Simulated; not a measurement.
# MnSe: vibrations against volume, part 2 of 2

The task, for MnSe: relax to small forces and stress and derive Grüneisen parameters.

DFT PBEsol, scalar-relativistic, plane waves, PAW. Earlier steps stand in the parts before.

### Step 6. The cell at 1.02 of its volume

The COD entry's cell or inner coordinates are ideal or old and differ from later refinements, so a difference from it is no clean test against experiment.

Input file input.yaml:

```yaml
crystal:
  lattice:
    - [0.0, 2.6388729337, 2.6388729337]
    - [2.6388729337, 0.0, 2.6388729337]
    - [2.6388729337, 2.6388729337, 0.0]
  atoms:
    - { symbol: Mn, position: [0.0, 0.0, 0.0], spin: 4.36 }
    - { symbol: Se, position: [0.5, 0.5, 0.5] }
basis:
  ecutwfc: 420
kpoints:
  mp_grid: { grid: [14, 14, 14] }
hamiltonian:
  xc: pbesol
scf:
  occupations: { method: gaussian, width: 0.2 }
output:
  forces: true
  stress: true
  eigenvalues: true
  populations: true
magnetization:
  spin_polarized: true
```

On the command line:

```console
> dft run input.yaml --threads 1 --pin off --max-ram 3072MiB --backend cpu --events-out ev --progress --plain --runs-dir out
```

The log of the run, shortened:

```text
Warning: RAYON_NUM_THREADS=1 ignored (pool sized by the plan → 1); use --threads N
[...]
Pseudopotentials: kind: paw
Pseudopotential: Mn, paw, valence charge 15, recommended cutoff 420 eV (normal), Mn.paw
Pseudopotential: Se, paw, valence charge 16, recommended cutoff 420 eV (normal), Se.paw
Functional definition: PBEsol
[...]
Crystal: 2 atoms, lattice volume = 36.752 Å³
Basis set: ecut = 420 eV, 725 PW (Γ), exchange–correlation on 50×50×50 points (8 copies of the dense FFT grid, shifted against one another)
Bands: 22, of which v1, the nominal top of the filled ones, is band 16 counted from 1 (15 counted from 0)
Symmetry: 48 space group operations
Space group: Fm-3m (ITA 225), of the structure as read, at distance tolerance 3.3e-5 Å
Magnetic group: BNS 225.116 (UNI 1618), of the structure as read, at distance tolerance 3.3e-5 Å
k-points: 104 of 2744
[...]
Starting moments: Σ|m| = 4.36 μB on 1 of 2 sites
[...]
Absolute magnetization: 4.4233 μB (∫|ρ↑−ρ↓|, with the PAW one-centre terms)
Spin contamination: 0.0484 ħ² per cell (⟨S²⟩ above its minimum at these occupations)
Per-site moments (μB) at R_I (Å): [(4.010113750866812, 1.08853508515125), (0.08320351839529833, 1.08853508515125)]
Free energy (F): -9293.442520 eV
[...]
E sigma→0 (E₀):  -9293.432251 eV
Entropy (-TS):   -0.020538 eV (-10.269 meV/atom)
Fermi energy:    12.495310 eV
[...]
--- Forces (eV/Å), atoms counted from 1 ---
  atom   1  Mn    -0.00000000     0.00000000    -0.00000000
  atom   2  Se    -0.00000000     0.00000000    -0.00000000
[...]
--- Stress (GPa, compression-positive) ---
       -1.249048      -0.000000       0.000000
        0.000000      -1.249048      -0.000000
       -0.000000       0.000000      -1.249048
  P = ⅓ Tr σ = -1.2490 GPa (-12.490 kbar)
--- Band table (eV; the first three rows and the last of 208) ---
[... band rows left out ...]
[...]
--- Löwdin populations: 2 sites ---
  site symbol       q [e]    m [muB]
     0     Mn     14.1145     4.2299
     1     Se     16.7222     0.1626
  spilling = 0.005265 (of n_electrons = 31.000000)
```

It took 23 s on 1 thread of Arm Neoverse N1, shared host; peak memory 0.42 GiB.

Per atom:

```csv
atom,moment in the atom's sphere (μB),Löwdin electrons
Mn1,4.01,14.11
Se2,0.08,16.72
```

The Löwdin counts miss 0.16 of the 31 electrons, which the atomic orbitals do not span, so they are no charges.

### Step 7. Phonons at Γ at 1.02 V

Changes to input.yaml since step 6:

```diff
@@ -6,3 +6,3 @@
   atoms:
-    - { symbol: Mn, position: [0.0, 0.0, 0.0], spin: 4.36 }
+    - { symbol: Mn, position: [0.0, 0.0, 0.0], spin: 4.41 }
     - { symbol: Se, position: [0.5, 0.5, 0.5] }
@@ -17,4 +17,2 @@
 output:
-  forces: true
-  stress: true
   eigenvalues: true
@@ -23 +21,4 @@
   spin_polarized: true
+phonons:
+  method: dfpt
+  eigenvectors: true
```

On the command line:

```console
> dft run input.yaml --threads 1 --pin off --max-ram 3072MiB --backend cpu --events-out ev --progress --plain --runs-dir out
```

The log of the run, shortened:

```text
Warning: RAYON_NUM_THREADS=1 ignored (pool sized by the plan → 1); use --threads N
[...]
Pseudopotentials: kind: paw
Pseudopotential: Mn, paw, valence charge 15, recommended cutoff 420 eV (normal), Mn.paw
Pseudopotential: Se, paw, valence charge 16, recommended cutoff 420 eV (normal), Se.paw
Functional definition: PBEsol
[...]
Crystal: 2 atoms, lattice volume = 36.752 Å³
Basis set: ecut = 420 eV, 725 PW (Γ), exchange–correlation on 50×50×50 points (8 copies of the dense FFT grid, shifted against one another)
Bands: 22, of which v1, the nominal top of the filled ones, is band 16 counted from 1 (15 counted from 0)
Symmetry: 48 space group operations
Space group: Fm-3m (ITA 225), of the structure as read, at distance tolerance 3.3e-5 Å
Magnetic group: BNS 225.116 (UNI 1618), of the structure as read, at distance tolerance 3.3e-5 Å
k-points: 104 of 2744
[...]
Starting moments: Σ|m| = 4.41 μB on 1 of 2 sites
[...]
Free energy (F): -9293.442520 eV
[...]
E sigma→0 (E₀):  -9293.432251 eV
Entropy (-TS):   -0.020539 eV (-10.269 meV/atom)
Fermi energy:    12.495295 eV
[...]
--- Band table (eV; the first three rows and the last of 488) ---
[... band rows left out ...]
[...]
--- Phonons (Γ-DFPT): 2 representative perturbations + reference, on 244 of 2744 k-points (Σ response iterations 6) ---
  k mesh reduced under 8 symmetry operations, with k and −k counted as one. Each operation leaves every solved perturbation unchanged. A smaller set is not used because it would not reduce the number of displacements times k-points to solve
  ASR residual: 5.147e-5 → 0.000e0 eV/Å²; symmetrization residual: 7.503e-6 eV/Å²
  ASR residual per site (eV/Å²): 5.15e-5 2.36e-5
  Γ frequencies (cm⁻¹): 0.00 0.00 0.00 178.09 178.09 178.09
  non-analytic LO–TO correction: not included (Born effective charges unavailable; polar crystals: no LO–TO splitting at Γ)
--- Löwdin populations: 2 sites ---
  site symbol       q [e]    m [muB]
     0     Mn     14.1145     4.2299
     1     Se     16.7222     0.1626
  spilling = 0.005265 (of n_electrons = 31.000000)
```

Wall time 3.6 min (1 thread of Arm Neoverse N1, shared host); peak memory 1.1 GiB.

Optical levels at the zone centre, without the three acoustic modes (i: imaginary):

```csv
cm⁻¹,modes
178,3
```

### Step 8. How the modes move with volume

γ = −d ln ν / d ln V from the cells at 0.98 and 1.02 of the volume, modes matched by rank (crossings can mismatch them); frequencies in cm⁻¹:

```csv
0.98 V,V,1.02 V,γ
195,186,178,2.21
```

The strained cells stand under 1.34 and -1.25 GPa, so B = −dP/d ln V ≈ 65 GPa.

### Step 9. Summary of results

The summary covers parts 1 to 2.

| quantity | value |
| --- | --- |
| optical modes at Γ | 186 cm⁻¹ |
| optical modes at Γ at 0.98 V | 195 cm⁻¹ |
| optical modes at Γ at 1.02 V | 178 cm⁻¹ |
| bulk modulus from the two pressures | 65 GPa |
| mode Grüneisen parameters | 2.21 to 2.21, mean 2.21 |

In words: No zone-centre mode is imaginary. That tests stability at Γ alone. All real modes stiffen on compression; these are zone-centre modes alone. With one magnetic atom in the cell only ferromagnetic order fits, and no U was applied, so an antiferromagnetic state was not tested. Without a U such compounds often come out metallic though many are antiferromagnetic insulators. For a metal these values are sensitive to the k mesh. A measured lattice constant a of MnSe is 5.464 Å (a printed reference work, data compilation); the calculated 5.243 Å misses it by -4.0 %. That is the cell relaxed with PBEsol. The calculation is for a static lattice.
